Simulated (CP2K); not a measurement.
**BH (SMILES [BH]): PM3**

Aim: the vertical electron affinity of BH at PM3, from 2 runs. 

Program for the calculation: CP2K 2026.2.

2 further runs of the same task are left out: 2 set aside as unsound or not needed.

**What is known from experiment.**

The sharpest test is rotational. For ¹¹BH in its ground state, X¹Σ⁺ (v=0), the J=1–0 transition lies at 708309.211 MHz with hyperfine structure removed, uncertain by 9 kHz [5]. It was measured by millimetre-wave spectroscopy with fluorescence detection, in a supersonic beam made by photodissociating diborane in argon [5]. The frequency is close to 2B₀, not B₀ itself.

The same work gives ground-state ¹¹B constants: a quadrupole coupling eq₀Q of −6.43 ± 0.05 MHz and a nuclear spin-rotation constant of 0.410 ± 0.005 MHz [5]. Both test a calculation to about 1%.

Constants for the excited A¹Π (v=0) state come from fitting six components to the optical R(0) line [5] and are much coarser. The ¹¹B quadrupole couplings are eq₀Q = 30 ± 6 MHz and eq₂Q = −27 ± 6 MHz [5], good only for a rough comparison, and the sign and size of eq₂Q depend on the convention used to define it. The nuclear spin–electron orbital constants are 108 ± 11 MHz for ¹¹B and 36 ± 5 MHz for ¹H [5].

Reference works give a bond length of 1.232 Å [4] or 1.233 Å [6], and a harmonic frequency ωₑ of 2366.9 cm⁻¹ [4]. The latter compares directly with a computed harmonic frequency, not with an observed fundamental.

The compiled thermochemistry is looser. The standard enthalpy of formation of the gas is given as 443 ± 8 kJ/mol [1]; an older figure is 449.61 kJ/mol at 298 K [2, 3], with 446.4 kJ/mol at 0 K [3]. The older 298 K figure falls within the uncertainty of the first, so these values cannot separate methods that differ by a few kJ/mol.

The compiled bond enthalpy at 298 K is 79 ± 1 kcal/mol [7], and the atomization energy is 79.1 kcal/mol [8]. Both are old and appear low, since later work gives about 82 kcal/mol.

Zero-point motion, absent from a static calculation, lowers the dissociation energy by roughly 3 kcal/mol and the rotational frequency by roughly 2%.

Sources

[1] a printed reference work, on thermochemical and electrochemical data tables
[2] a printed reference work, on thermochemical data of aluminium and boron compounds
[3] a printed reference work, on gas-phase heats of formation of small molecules
[4] a printed reference work, on ab initio calculations of small molecule properties
[5] "Vibrational branching ratios and hyperfine structure of $^{11}$BH and its suitability for laser cooling" (2014, arXiv:1404.6174)
[6] a printed reference work, on bond force constants and lengths of diatomic molecules
[7] a printed reference work, on ionic radii and diatomic bond strengths tables
[8] a printed reference work, on bond energies and atomization of binary compounds

The runs below aren't set against these values.

### Step 1. Starting point

BH has 2 atoms, charge 0, and is taken as a singlet. As SMILES, `[BH]`. Geometry: the measured bond length.

Bond lengths: B1–H2 1.232 Å.

### Step 2. The energy at PM3

The input, run.inp:

```
&GLOBAL
  PROJECT run
  RUN_TYPE ENERGY
  PRINT_LEVEL MEDIUM
&END GLOBAL

&FORCE_EVAL
  METHOD QS
  &DFT
    # Quickstep
    &QS
      METHOD PM3
      EPS_DEFAULT 1.0E-10
      &SE
        &COULOMB
          CUTOFF [angstrom] 50
          RC_RANGE [angstrom] 0
        &END COULOMB
        &EXCHANGE
          CUTOFF [angstrom] 50
          RC_RANGE [angstrom] 0
        &END EXCHANGE
      &END SE
    &END QS
    &POISSON
      PERIODIC NONE
      POISSON_SOLVER ANALYTIC
    &END POISSON
    &SCF
      SCF_GUESS ATOMIC
      EPS_SCF 1.0E-06
      MAX_SCF 100
      &DIAGONALIZATION
        ALGORITHM STANDARD
      &END DIAGONALIZATION
      &MIXING
        METHOD DIRECT_P_MIXING
        ALPHA 0.4
      &END MIXING
    &END SCF
    # extra output
    &PRINT
      &MOMENTS
        PERIODIC F
        REFERENCE COM
        MAX_MOMENT 1
      &END MOMENTS
      &MO ON
        ENERGIES T
        OCCUPATION_NUMBERS T
        NDIGITS 6
        &EACH
          QS_SCF 0
        &END EACH
        ADD_LAST NUMERIC
      &END MO
      &HIRSHFELD OFF
      &END HIRSHFELD
    &END PRINT
  &END DFT
  # structure
  &SUBSYS
    # box in angstrom
    &CELL
      ABC 12 12 13.2
      PERIODIC NONE
    &END CELL
    &COORD
      UNIT bohr
      B      0.0000000     0.0000000     0.0000000
      H      0.0000000     0.0000000     2.3288985
    &END COORD
    &TOPOLOGY
      &CENTER_COORDINATES
      &END CENTER_COORDINATES
    &END TOPOLOGY
  &END SUBSYS
&END FORCE_EVAL
```

Run with:

```console
$ OMP_NUM_THREADS=1 cp2k.psmp -i run.inp -o run.out
```

What it wrote:

```text
CP2K| version string:                                       CP2K version 2026.2
[...]
 GLOBAL| Method name                                                        CP2K
[...]
 GLOBAL| Run type                                                         ENERGY
[...]
                             - Atoms:                                          2
[...]
                             - Spherical basis functions:                      5
[...]
 Number of electrons:                                                          4
[...]
     1 P_Mix/Diag. 0.40E+00    0.0     1.25000000        -1.8108482797 -1.81E+00
[...]
    13 DIIS/Diag.  0.66E-09    0.0     1.7994E-09        -2.5411174707 -4.76E-13
  *** SCF run converged in    13 steps ***
  Core-core repulsion energy [eV]:                             26.09390183172908
  Core Hamiltonian energy [eV]:                               -94.38018148820184
  Two-electron integral energy [eV]:                           -1.72208652907383
  Electronic energy [eV]:                                     -95.24122475273876
  Total energy [eV]:                                          -69.14732292100967
  Atomic reference energy [eV]:                                73.32701885912974
  Heat of formation [kcal/mol]:                                96.38608574046326
[...]
 SE_DIPOLE| Moment [Debye]         -0.00000000      -0.00000000       2.24748769
 SE_DIPOLE| Derivative [a.u.]       0.00000000       0.00000000       0.00000000
 ENERGY| Total FORCE_EVAL ( QS ) energy [hartree]             -2.541117470743751
[...]
```

It took 1.4 s on 1 thread of Intel Xeon Platinum 8488C (Sapphire Rapids), shared host; peak memory 0.19 GiB.

### Step 3. The doublet anion

The input, job.inp:

```
&FORCE_EVAL
   METHOD Quickstep
   &DFT
      CHARGE -1
      MULTIPLICITY 2
      LSD T
      # Quickstep
      &QS
         METHOD PM3
         EPS_DEFAULT 1.0E-10
         &SE
            &COULOMB
               CUTOFF [angstrom] 50
               RC_RANGE [angstrom] 0
            &END COULOMB
            &EXCHANGE
               CUTOFF [angstrom] 50
               RC_RANGE [angstrom] 0
            &END EXCHANGE
         &END SE
      &END QS
      &POISSON
         PERIODIC NONE
         POISSON_SOLVER ANALYTIC
      &END POISSON
      # SCF settings
      &SCF
         SCF_GUESS ATOMIC
         EPS_SCF 1.0E-06
         MAX_SCF 100
         &DIAGONALIZATION
            ALGORITHM STANDARD
         &END DIAGONALIZATION
         &MIXING
            METHOD DIRECT_P_MIXING
            ALPHA 0.4
         &END MIXING
      &END SCF
      # extra output
      &PRINT
         &MOMENTS
            PERIODIC F
            REFERENCE COM
            MAX_MOMENT 1
         &END MOMENTS
         &MO ON
            ENERGIES T
            OCCUPATION_NUMBERS T
            NDIGITS 6
            &EACH
               QS_SCF 0
            &END EACH
            ADD_LAST NUMERIC
         &END MO
         &HIRSHFELD OFF
         &END HIRSHFELD
      &END PRINT
   &END DFT
   # atoms, cell and kinds
   &SUBSYS
      # vacuum box
      &CELL
         ABC [angstrom] 12 12 13.2
         PERIODIC NONE
      &END CELL
      &COORD
         UNIT bohr
         B      0.0000000     0.0000000     0.0000000
         H      0.0000000     0.0000000     2.3288985
      &END COORD
      &TOPOLOGY
         &CENTER_COORDINATES
         &END CENTER_COORDINATES
      &END TOPOLOGY
   &END SUBSYS
&END FORCE_EVAL

&GLOBAL
   PROJECT_NAME job
   RUN_TYPE ENERGY
   PRINT_LEVEL MEDIUM
&END GLOBAL
```

Run with:

```console
$ OMP_NUM_THREADS=1 cp2k.psmp job.inp > job.out
```

What it wrote:

```text
CP2K| version string:                                       CP2K version 2026.2
[...]
 GLOBAL| Method name                                                        CP2K
[...]
 GLOBAL| Run type                                                         ENERGY
[...]
                             - Atoms:                                          2
[...]
                             - Spherical basis functions:                      5
[...]
 Number of electrons:                                                          3
[...]
     1 P_Mix/Diag. 0.40E+00    0.0     0.52500000        -1.8006720412 -1.80E+00
[...]
    17 DIIS/Diag.  0.13E-06    0.0     0.00000020        -2.5197008842 -1.07E-12
  *** SCF run converged in    17 steps ***
  Core-core repulsion energy [eV]:                             26.09390183172908
  Core Hamiltonian energy [eV]:                              -115.99737810861784
  Two-electron integral energy [eV]:                           42.67785662464897
  Electronic energy [eV]:                                     -94.65844979629334
  Total energy [eV]:                                          -68.56454796456426
  Atomic reference energy [eV]:                                73.32701885912974
  Heat of formation [kcal/mol]:                               109.82519656358423
[...]
 SE_DIPOLE| Moment [Debye]         -0.00000000       0.00000000       2.21962726
 SE_DIPOLE| Derivative [a.u.]       0.00000000       0.00000000       0.00000000
 ENERGY| Total FORCE_EVAL ( QS ) energy [hartree]             -2.519700884232845
[...]
```

Wall time 1.5 s (1 thread of Intel Xeon Platinum 8488C (Sapphire Rapids), shared host); peak memory 0.19 GiB.

### Step 4. Summary of results

At PM3:

| quantity | value |
| --- | --- |
| singlet BH: total energy | -2.54112 Eh |
| singlet BH: dipole moment | 2.25 D |
| singlet BH: HOMO energy | -9.87 eV |
| singlet BH: heat of formation | 96.4 kcal/mol |
| doublet anion: total energy | -2.51970 Eh |
| doublet anion: HOMO energy (highest over α and β) | 0.31 eV |
| doublet anion: heat of formation | 109.8 kcal/mol |
| vertical electron affinity (to the doublet anion) | -0.583 eV |

The anion lies 0.58 eV (56.2 kJ/mol) above the neutral: the electron isn't bound at this level. The HOMO (doublet anion) lies at positive energy, 0.31 eV: the electron is unbound at this level or held by a compact basis; values depend on the basis.
